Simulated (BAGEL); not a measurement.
# NEVPT2(4,5)/def2-TZVPPD (density fitting with cc-pvqz-jkfit) run of BH (SMILES [BH])

What is the vertical singlet–triplet gap of BH at NEVPT2(4,5)/def2-TZVPPD (density fitting with cc-pvqz-jkfit)? 

Program for the calculation: BAGEL 1.2.2.

2 further runs of the same task are left out: 2 set aside as unsound or not needed.

**Experimental background.**

The sharpest test is rotational. For ¹¹BH in its ground state, X¹Σ⁺ (v=0), the J=1–0 transition lies at 708309.211 MHz with hyperfine structure removed, uncertain by 9 kHz [5]. It was measured by millimetre-wave spectroscopy with fluorescence detection, in a supersonic beam made by photodissociating diborane in argon [5]. The frequency is close to 2B₀, not B₀ itself.

The same work gives ground-state ¹¹B constants: a quadrupole coupling eq₀Q of −6.43 ± 0.05 MHz and a nuclear spin-rotation constant of 0.410 ± 0.005 MHz [5]. Both test a calculation to about 1%.

Constants for the excited A¹Π (v=0) state come from fitting six components to the optical R(0) line [5] and are much coarser. The ¹¹B quadrupole couplings are eq₀Q = 30 ± 6 MHz and eq₂Q = −27 ± 6 MHz [5], good only for a rough comparison, and the sign and size of eq₂Q depend on the convention used to define it. The nuclear spin–electron orbital constants are 108 ± 11 MHz for ¹¹B and 36 ± 5 MHz for ¹H [5].

Reference works give a bond length of 1.232 Å [4] or 1.233 Å [6], and a harmonic frequency ωₑ of 2366.9 cm⁻¹ [4]. The latter compares directly with a computed harmonic frequency, not with an observed fundamental.

The compiled thermochemistry is looser. The standard enthalpy of formation of the gas is given as 443 ± 8 kJ/mol [1]; an older figure is 449.61 kJ/mol at 298 K [2, 3], with 446.4 kJ/mol at 0 K [3]. The older 298 K figure falls within the uncertainty of the first, so these values cannot separate methods that differ by a few kJ/mol.

The compiled bond enthalpy at 298 K is 79 ± 1 kcal/mol [7], and the atomization energy is 79.1 kcal/mol [8]. Both are old and appear low, since later work gives about 82 kcal/mol.

Zero-point motion, absent from a static calculation, lowers the dissociation energy by roughly 3 kcal/mol and the rotational frequency by roughly 2%.

Sources

[1] a printed reference work, on thermochemical and electrochemical data tables
[2] a printed reference work, on thermochemical data of aluminium and boron compounds
[3] a printed reference work, on gas-phase heats of formation of small molecules
[4] a printed reference work, on ab initio calculations of small molecule properties
[5] "Vibrational branching ratios and hyperfine structure of $^{11}$BH and its suitability for laser cooling" (2014, arXiv:1404.6174)
[6] a printed reference work, on bond force constants and lengths of diatomic molecules
[7] a printed reference work, on ionic radii and diatomic bond strengths tables
[8] a printed reference work, on bond energies and atomization of binary compounds

This is context; the session makes no direct comparison.

## 1. The system as given

BH: 2 atoms, total charge 0, spin state singlet. SMILES: `[BH]`. The bond length is the measured one.

Bond lengths: B1–H2 1.232 Å.

## 2. A single-point energy at NEVPT2(4,5)/def2-TZVPPD (density fitting with cc-pvqz-jkfit)

The input, nevpt2.json:

```json
{ "bagel" : [

{
  "title" : "molecule",
  "basis" : "def2-tzvppd.json",
  "df_basis" : "cc-pvqz-jkfit",
  "angstrom" : true,
  "geometry" : [
    { "atom" : "B", "xyz" : [    0.000000,    0.000000,    0.000000 ] },
    { "atom" : "H", "xyz" : [    0.000000,    0.000000,    1.232400 ] }
  ]
},
{
  "title" : "hf"
},
{
  "title" : "casscf",
  "nstate" : 1,
  "nact" : 5,
  "nclosed" : 1,
  "maxiter" : 200,
  "natocc" : true
},
{
  "title" : "nevpt2",
  "nstate" : 1,
  "nact" : 5,
  "nclosed" : 1,
  "maxiter" : 200,
  "natocc" : true,
  "ncore" : 1
}

]}
```

The basis set def2-TZVPPD is read from a file made from the Basis Set Exchange's data (not shown).

The run is started by

```console
$ BAGEL_NUM_THREADS=1 BAGEL nevpt2.json > nevpt2.out
```

Output:

```text
* using 1 threads per process

  ===============================================================
  ===============================================================

  *** Geometry ***

  { "atom" : "B", "xyz" : [      0.000000,      0.000000,      0.000000 ] },
  { "atom" : "H", "xyz" : [      0.000000,      0.000000,      2.328898 ] },

  Number of auxiliary basis functions:      157

  Since a DF basis is specified, we compute 2- and 3-index integrals:
    o Being stored without compression. Storage requirement is 0.004 GB

  Number of basis functions:       54
  Number of electrons      :        6

    * METHOD: MOLECULE                             0.02

  *** RHF ***

  === Nuclear Repulsion ===
     2.1469377259

      * DIIS with orbital gradients will be used.

  === RHF iteration (def2-tzvppd.json) ===
      0        -25.10782434          0.01007878           0.00
      1        -25.12762030          0.00301857           0.00
      2        -25.13025823          0.00065080           0.00
[... 5 lines of this table left out ...]
      8        -25.13044089          0.00000001           0.00
    * SCF iteration converged.

    * Permanent dipole moment:
           (   -0.000000,    -0.000000,    -0.687044) a.u.

    * METHOD: HF                                   0.04

  ---------------------------
      CASSCF calculation
  ---------------------------

    * nstate   :      1
    * nclosed  :      1
    * nact     :      5
    * nvirt    :     48
  === CASSCF iteration (def2-tzvppd.json) ===

    * Using the second-order algorithm

      0  0       -25.14030382     2.36e-03      0.00

      1  0       -25.16966812     2.96e-03      0.02
[... 23 lines of this table left out ...]
     13  0       -25.18588129     7.35e-09      0.02

    * Second-order optimization converged. *

     guess   0:   closed 11...                open .....

  === FCI iteration ===

      0  0       -25.12949954     2.15e-02      0.00
      1  0       -25.18229547     6.90e-03      0.00
      2  0       -25.18582285     9.47e-04      0.00
[... 7 lines of this table left out ...]
     10  0 *     -25.18588129     5.36e-12      0.00

     * ci vector, state   0, <S^2> = 0.0000
       22...     0.9561594463
       2..2.    -0.1947649388
       2.2..    -0.1947649388
       .2..2    -0.0880676430

    * METHOD: CASSCF                               0.33

    * freezing 1 orbital

  === DF-NEVPT2 calculation ===

    * 3-index integral transformation done
    * assembly done

      NEVPT2 correlation energy:   -0.0309227569      0.01

          (+0)      0.0000000000
          (+0)'     0.0000000000
          (+1)      0.0000000000
          (+1)'     0.0000000000
          (+2)      0.0000000000
          (-1)      0.0000000000
          (-1)'    -0.0100231261
          (-2)     -0.0208996308

      NEVPT2 total energy:        -25.2168040441

    * METHOD: NEVPT2                               0.05

  ===============================================================
```

Wall time 0.58 s (1 thread of Arm Neoverse V1, shared host).

## 3. The triplet

The input, job.json:

```json
{ "bagel": [

{
  "title": "molecule",
  "basis": "def2-tzvppd.json",
  "df_basis": "cc-pvqz-jkfit",
  "angstrom": "true",
  "geometry": [
    { "atom": "B", "xyz": [       0.000000,       0.000000,       0.000000 ] },
    { "atom": "H", "xyz": [       0.000000,       0.000000,       1.232400 ] }
  ]
},

{ "title": "hf" },

{ "title": "casscf", "nstate": 1, "nact": 5, "nclosed": 1, "nspin": 2, "maxiter": 200, "natocc": "true" },

{ "title": "nevpt2", "nstate": 1, "nact": 5, "nclosed": 1, "nspin": 2, "maxiter": 200, "natocc": "true", "ncore": 1 }

]}
```

The basis set def2-TZVPPD is read from a file made from the Basis Set Exchange's data (not shown).

The run is started by

```console
$ BAGEL_NUM_THREADS=1 BAGEL job.json > job.out
```

Output:

```text
* using 1 threads per process

  ===============================================================
  ===============================================================

  *** Geometry ***

  { "atom" : "B", "xyz" : [      0.000000,      0.000000,      0.000000 ] },
  { "atom" : "H", "xyz" : [      0.000000,      0.000000,      2.328898 ] },

  Number of auxiliary basis functions:      157

  Since a DF basis is specified, we compute 2- and 3-index integrals:
    o Being stored without compression. Storage requirement is 0.004 GB

  Number of basis functions:       54
  Number of electrons      :        6

    * METHOD: MOLECULE                             0.02

  *** RHF ***

  === Nuclear Repulsion ===
     2.1469377259

      * DIIS with orbital gradients will be used.

  === RHF iteration (def2-tzvppd.json) ===
      0        -25.10782434          0.01007878           0.00
      1        -25.12762030          0.00301857           0.00
      2        -25.13025823          0.00065080           0.00
[... 5 lines of this table left out ...]
      8        -25.13044089          0.00000001           0.00
    * SCF iteration converged.

    * Permanent dipole moment:
           (   -0.000000,    -0.000000,    -0.687044) a.u.

    * METHOD: HF                                   0.04

  ---------------------------
      CASSCF calculation
  ---------------------------

    * nstate   :      1
    * nclosed  :      1
    * nact     :      5
    * nvirt    :     48
  === CASSCF iteration (def2-tzvppd.json) ===

    * Using the second-order algorithm

      0  0       -25.05932169     1.91e-02      0.00

      1  0       -25.11668800     2.04e-03      0.02
[... 29 lines of this table left out ...]
     16  0       -25.13829262     4.07e-09      0.02

    * Second-order optimization converged. *

     guess   0:   closed 1....                open .11..

  === FCI iteration ===

      0  0       -25.11450571     2.60e-02      0.00
      1  0       -25.13819612     1.46e-03      0.00
      2  0       -25.13829035     1.87e-04      0.00
[... 6 lines of this table left out ...]
      9  0 *     -25.13829262     5.02e-11      0.00

     * ci vector, state   0, <S^2> = 2.0000
       2aa..     0.9912931846
       .aa2.    -0.0789567229
       .aa.2    -0.0746640263

    * METHOD: CASSCF                               0.36

    * freezing 1 orbital

  === DF-NEVPT2 calculation ===

    * 3-index integral transformation done
    * assembly done

      NEVPT2 correlation energy:   -0.0304154029      0.01

          (+0)      0.0000000000
          (+0)'     0.0000000000
          (+1)      0.0000000000
          (+1)'     0.0000000000
          (+2)      0.0000000000
          (-1)      0.0000000000
          (-1)'    -0.0133319981
          (-2)     -0.0170834049

      NEVPT2 total energy:        -25.1687080211

    * METHOD: NEVPT2                               0.06

  ===============================================================
```

Run time: 0.6 s. Hardware: 1 thread of Arm Neoverse V1, shared host.

## 4. Outcome

Level: NEVPT2(4,5)/def2-TZVPPD (density fitting with cc-pvqz-jkfit), 1 core orbital frozen.

```
                                        quantity         value
                           singlet: total energy  -25.21680 Eh
                           triplet: total energy  -25.16871 Eh
vertical energy of the triplet above the singlet      1.309 eV
```

**Reading.** At this shape the triplet lies 1.31 eV (30 kcal/mol) above the singlet.
